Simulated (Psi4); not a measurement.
# wB97X-V/aug-cc-pVDZ run of BF3 (boron trifluoride)

What is the vertical ionisation energy of BF3 (boron trifluoride) at wB97X-V/aug-cc-pVDZ? 

The results are computed with Psi4 1.11.

2 further runs of the same task are left out: 1 that didn't finish, 1 set aside as unsound or not needed.

**What is known from experiment.**

Boron trifluoride is a planar molecule of $D_{3h}$ symmetry. A compiled B–F distance, obtained from electron diffraction and infrared data, is $1.313$ Å [8].

Compiled vibrational fundamentals for the isotopologue $^{10}$BF$_3$ are $888\ \mathrm{cm^{-1}}$ for $\nu_1$ ($A_1'$), $718\ \mathrm{cm^{-1}}$ for $\nu_2$ ($A_2''$), $1505\ \mathrm{cm^{-1}}$ for $\nu_3$ ($E'$) and $482\ \mathrm{cm^{-1}}$ for $\nu_4$ ($E'$) [6]. In absolute terms the boron mass matters most for $\nu_3$, which lies some $50\ \mathrm{cm^{-1}}$ lower in the more abundant $^{11}$BF$_3$, whereas $\nu_1$ leaves the boron atom at rest and is almost unaffected. Compared with a static calculation, vibrational averaging lengthens the bond by a few thousandths of an ångström, and anharmonicity places the fundamentals about 1–2 % below the harmonic wavenumbers.

The compiled enthalpy of formation of the gas from the elements is $-271.082\ \mathrm{kcal\,mol^{-1}}$ at 0 K [1] and $-1135.95 \pm 0.8\ \mathrm{kJ\,mol^{-1}}$ at 298.15 K [2]. The standard molar entropy of the gas at 298.15 K is given as $254.12\ \mathrm{J\,mol^{-1}\,K^{-1}}$ [5].

Compiled ionisation energies from ultraviolet photoelectron spectroscopy cover four bands. The first, assigned to $1a_2'$, has an adiabatic energy of $15.57 \pm 0.02$ eV and a vertical energy of $15.95 \pm 0.02$ eV [4]. In the same order, the values are $16.30 \pm 0.01$ and $16.67 \pm 0.01$ eV for $1e''$, $16.92 \pm 0.01$ and $17.14 \pm 0.01$ eV for $3e'$, and $18.98 \pm 0.01$ and $19.13 \pm 0.02$ eV for $1a_2''$ [4]. The assignment of the first three bands is disputed: another study gives them to $3e'$, $1a_2'$ and $1e''$, in that order [4]. The gap between adiabatic and vertical energies narrows from $0.38$ eV in the first band to $0.15$ eV in the last.

Vacuum-ultraviolet absorption was measured with synchrotron radiation on gas enriched in $^{10}$B, at pressures up to 101 kPa; the uncertainty of $\pm 0.25$ nm on each peak reflects the spectrometer resolution [3]. The absorption in this range is very weak. Peaks occur at $137.88$, $139.41$ and $140.76$ nm in one band, and at $154.56$, $157.37$ and $159.95$ nm in a second [3]. A third band has peaks at $193.97$, $195.59$, $197.04$, $198.62$, $200.16$, $201.70$ and $203.37$ nm, tentatively read as a vibrational series of a transition that changes the molecular symmetry [3]. Neighbouring peaks in this band are about $0.05$ eV apart; if the reading is right, they mark vibronic levels, and no single one gives the vertical excitation energy. At shorter wavelengths, earlier work quoted in the same paper found its longest-wavelength distinctive feature at 95 nm, with a peak cross section of 45 Mb [3].

The compiled average dipole polarizability of the ground state is $3.31 \times 10^{-24}\ \mathrm{cm^3}$ [7]. This is well above the usual electronic polarizability, about $2.4 \times 10^{-24}\ \mathrm{cm^3}$, and is unsuited to comparison with a purely electronic result.

Compiled nuclear magnetic resonance data give a $^{19}$F shift of $-131$ ppm relative to CFCl$_3$, a $^{11}$B shift of $10$ ppm relative to Et$_2$O·BF$_3$, and a one-bond $^{11}$B–$^{19}$F coupling of $15$ Hz [9].

Sources

[1] a printed reference work, on thermochemical data of barium, beryllium, bismuth, boron compounds
[2] a printed reference work, on standard thermochemical values of elements and compounds
[3] "High-resolution, vacuum-ultraviolet absorption spectrum of boron trifluoride" (2014, arXiv:1410.4737)
[4] a printed reference work, on ultraviolet photoelectron ionization energies of small molecules
[5] a printed reference work, on thermodynamic functions of common elements and compounds
[6] a printed reference work, on vibrational frequencies of planar XY3 molecules and ions
[7] a printed reference work, on average electric dipole polarizabilities of molecules
[8] a printed reference work, on gas-phase structures of small inorganic molecules
[9] a printed reference work, on NMR chemical shifts and coupling constants of heteronuclei

The runs below aren't set against these values.

## Step 1: Starting point

BF3: 4 atoms, total charge 0, spin state singlet. As SMILES, `FB(F)F`. The shape is that of a PBE0-D4/def2-TZVP optimisation.

Bond lengths: F1–B2 1.311 Å, B2–F3 1.311 Å, B2–F4 1.311 Å. Angles: F1–B2–F3 120.0°, F1–B2–F4 120.0°, F3–B2–F4 120.0°.

## Step 2: A single-point energy at wB97X-V/aug-cc-pVDZ

bf3.json reads:

```json
{
 "schema_name": "qcschema_input",
 "schema_version": 1,
 "molecule": {
  "schema_name": "qcschema_molecule",
  "schema_version": 2,
  "symbols": ["F", "B", "F", "F"],
  "geometry": [1.02776535, 0.39824088, 2.21906759, 3.779e-05, 0.0, 1.89e-05, -0.50109868, -2.31209881, -0.73627509, -0.52672336, 1.91385793, -1.4827925],
  "molecular_charge": 0,
  "molecular_multiplicity": 1,
  "fix_symmetry": "c1"
 },
 "driver": "energy",
 "model": {
  "method": "wb97x-v",
  "basis": "aug-cc-pVDZ"
 },
 "keywords": {
  "puream": true,
  "e_convergence": 1e-09,
  "d_convergence": 1e-08,
  "scf_type": "pk",
  "dft_radial_points": 99,
  "dft_spherical_points": 590
 }
}
```

Launch:

```bash
$ psi4 --qcschema bf3.json -n 1 --memory 2200MB
```

stdout (excerpt; [...] marks lines left out):

```text
[...]
  Running in c1 symmetry.
[...]
  Nuclear repulsion =  111.109146357298144
[...]
  Multiplicity = 1
[...]
  Nalpha       = 16
  Nbeta        = 16
[...]
    Number of basis functions: 92
[...]
   @RKS iter   1:  -324.39244846030016   -6.75430e-01   5.92249e-03 ADIIS/DIIS
[...]
   @RKS iter   9:  -324.48559346975395   -6.82121e-13   8.08423e-09 DIIS
[...]
    Orbital Energies [Eh]
    ---------------------
    Doubly Occupied:
       1A    -24.826654     2A    -24.826619     3A    -24.826613
       4A     -7.035729     5A     -1.416931     6A     -1.376202
       7A     -1.376193     8A     -0.739189     9A     -0.698797
      10A     -0.698793    11A     -0.658792    12A     -0.587220
      13A     -0.587218    14A     -0.577355    15A     -0.577349
      16A     -0.545380
[...]
  @RKS Final Energy:  -324.48559346975395
   => Energetics <=
    Nuclear Repulsion Energy =            111.1091463572981439
    One-Electron Energy =                -671.2720768993883667
    Two-Electron Energy =                 261.0880296224415247
    DFT Exchange-Correlation Energy =     -25.5448885462636106
    Empirical Dispersion Energy =           0.0000000000000000
    VV10 Nonlocal Energy =                  0.1341959961582989
    Total Energy =                       -324.4855934697539510
[...]
 Multipole Moments:
 ------------------------------------------------------------------------------------
     Multipole            Electronic (a.u.)      Nuclear  (a.u.)        Total (a.u.)
 ------------------------------------------------------------------------------------
 L = 1.  Multiply by 2.5417464519 to convert [e a0] to [Debye]
 Dipole X            :          0.0000719           -0.0000102            0.0000617
 Dipole Y            :         -0.0000024           -0.0000000           -0.0000024
 Dipole Z            :          0.0000410           -0.0000034            0.0000376
 Magnitude           :                                                    0.0000723
[...]
```

The result, in JSON:

```text
{
 "driver": "energy",
 "model": {
  "method": "wb97x-v",
  "basis": "aug-cc-pVDZ"
 },
 "success": true,
 "return_result": -324.48559346975395,
 "properties": {
  "calcinfo_nbasis": 92,
  "calcinfo_nmo": 92,
  "calcinfo_nalpha": 16,
  "calcinfo_nbeta": 16,
  "calcinfo_natom": 4,
  "nuclear_repulsion_energy": 111.10914635729814,
  "return_energy": -324.48559346975395,
  "scf_one_electron_energy": -671.2720768993884,
  "scf_two_electron_energy": 261.0880296224415,
  "scf_vv10_energy": 0.13419599615829894,
  "scf_xc_energy": -25.54488854626361,
  "scf_dipole_moment": [6.17013485935125e-05, -2.4426265308186146e-06, 3.7626823788272645e-05],
  "scf_total_energy": -324.48559346975395,
  "scf_iterations": 9
 }
}
```

Wall time 77 s (1 thread of Intel Xeon at 2.50GHz (Skylake/Cascade Lake), shared host); peak memory 1 GiB.

## Step 3: The doublet cation

bf3.in reads:

```
memory 2.2 GB

molecule molecule1 {
  1 2
  F
  B 1 1.311142
  F 2 1.31115 1 120.00173
  F 2 1.311149 1 120.00116 3 179.99649
  symmetry c1
}

set {
  reference uks
  puream true
  e_convergence 1e-09
  d_convergence 1e-08
  scf_type pk
  dft_radial_points 99
  dft_spherical_points 590
  maxiter 100
}

energy_value, wavefunction = energy("wb97x-v/aug-cc-pVDZ", return_wfn=True)
print_variables()
```

Launch:

```bash
$ psi4 -i bf3.in -o bf3.out -n 1
```

bf3.out (excerpt; [...] marks lines left out):

```text
[...]
  Running in c1 symmetry.
[...]
  Nuclear repulsion =  111.109151371812246
[...]
  Multiplicity = 2
[...]
  Nalpha       = 16
  Nbeta        = 15
[...]
    Number of basis functions: 92
[...]
   @UKS iter   1:  -323.87963483674423   -1.62617e-01   2.91895e-03 DIIS/ADIIS
[...]
   @UKS iter  10:  -323.91268804221039   -6.44036e-11   7.45528e-09 DIIS
[...]
   @S^2 Observed:                7.565879568E-01
[...]
    Orbital Energies [Eh]
    ---------------------
    Alpha Occupied:
       1A    -25.209654     2A    -25.209618     3A    -25.209600
       4A     -7.380306     5A     -1.778301     6A     -1.739743
       7A     -1.739734     8A     -1.081463     9A     -1.050824
      10A     -1.050823    11A     -0.996283    12A     -0.955825
      13A     -0.955815    14A     -0.928595    15A     -0.923832
      16A     -0.923820
    Alpha Virtual:
      17A     -0.189247    18A     -0.161097    19A     -0.082782
      20A     -0.082781    21A     -0.079176    22A     -0.032415
      23A      0.026826    24A      0.026828    25A      0.053662
[...]
  @UKS Final Energy:  -323.91268804221039
   => Energetics <=
    Nuclear Repulsion Energy =            111.1091513718122457
    One-Electron Energy =                -660.0336425709447212
    Two-Electron Energy =                 250.1469359243649251
    DFT Exchange-Correlation Energy =     -25.2662347454716461
    Empirical Dispersion Energy =           0.0000000000000000
    VV10 Nonlocal Energy =                  0.1311019780288140
    Total Energy =                       -323.9126880422103909
[...]
 Multipole Moments:
 ------------------------------------------------------------------------------------
     Multipole            Electronic (a.u.)      Nuclear  (a.u.)        Total (a.u.)
 ------------------------------------------------------------------------------------
 L = 1.  Multiply by 2.5417464519 to convert [e a0] to [Debye]
 Dipole X            :         -0.0000511            0.0000079           -0.0000432
 Dipole Y            :          0.0000336            0.0000006            0.0000342
 Dipole Z            :          0.0000650            0.0000074            0.0000723
 Magnitude           :                                                    0.0000910
[...]
```

Run time: 90 s. Hardware: 1 thread of Intel Xeon at 2.50GHz (Skylake/Cascade Lake), shared host; peak memory 1 GiB.

## Step 4: What came out

Level: wB97X-V/aug-cc-pVDZ.

```
                                          quantity          value
                         singlet BF3: total energy  -324.48559 Eh
                        singlet BF3: dipole moment         0.00 D
                          singlet BF3: HOMO energy      -14.84 eV
                          singlet BF3: LUMO energy        1.16 eV
                        singlet BF3: HOMO–LUMO gap       16.00 eV
                      doublet cation: total energy  -323.91269 Eh
doublet cation: HOMO energy (highest over α and β)      -23.74 eV
 doublet cation: LUMO energy (lowest over α and β)      -16.38 eV
                              doublet cation: ⟨S²⟩          0.757
vertical ionisation energy (to the doublet cation)      15.590 eV
```

The vertical ionisation energy comes to 15.59 eV (1504 kJ/mol). The negative HOMO energy of the first species, 14.84 eV, lies 0.75 eV below that difference.
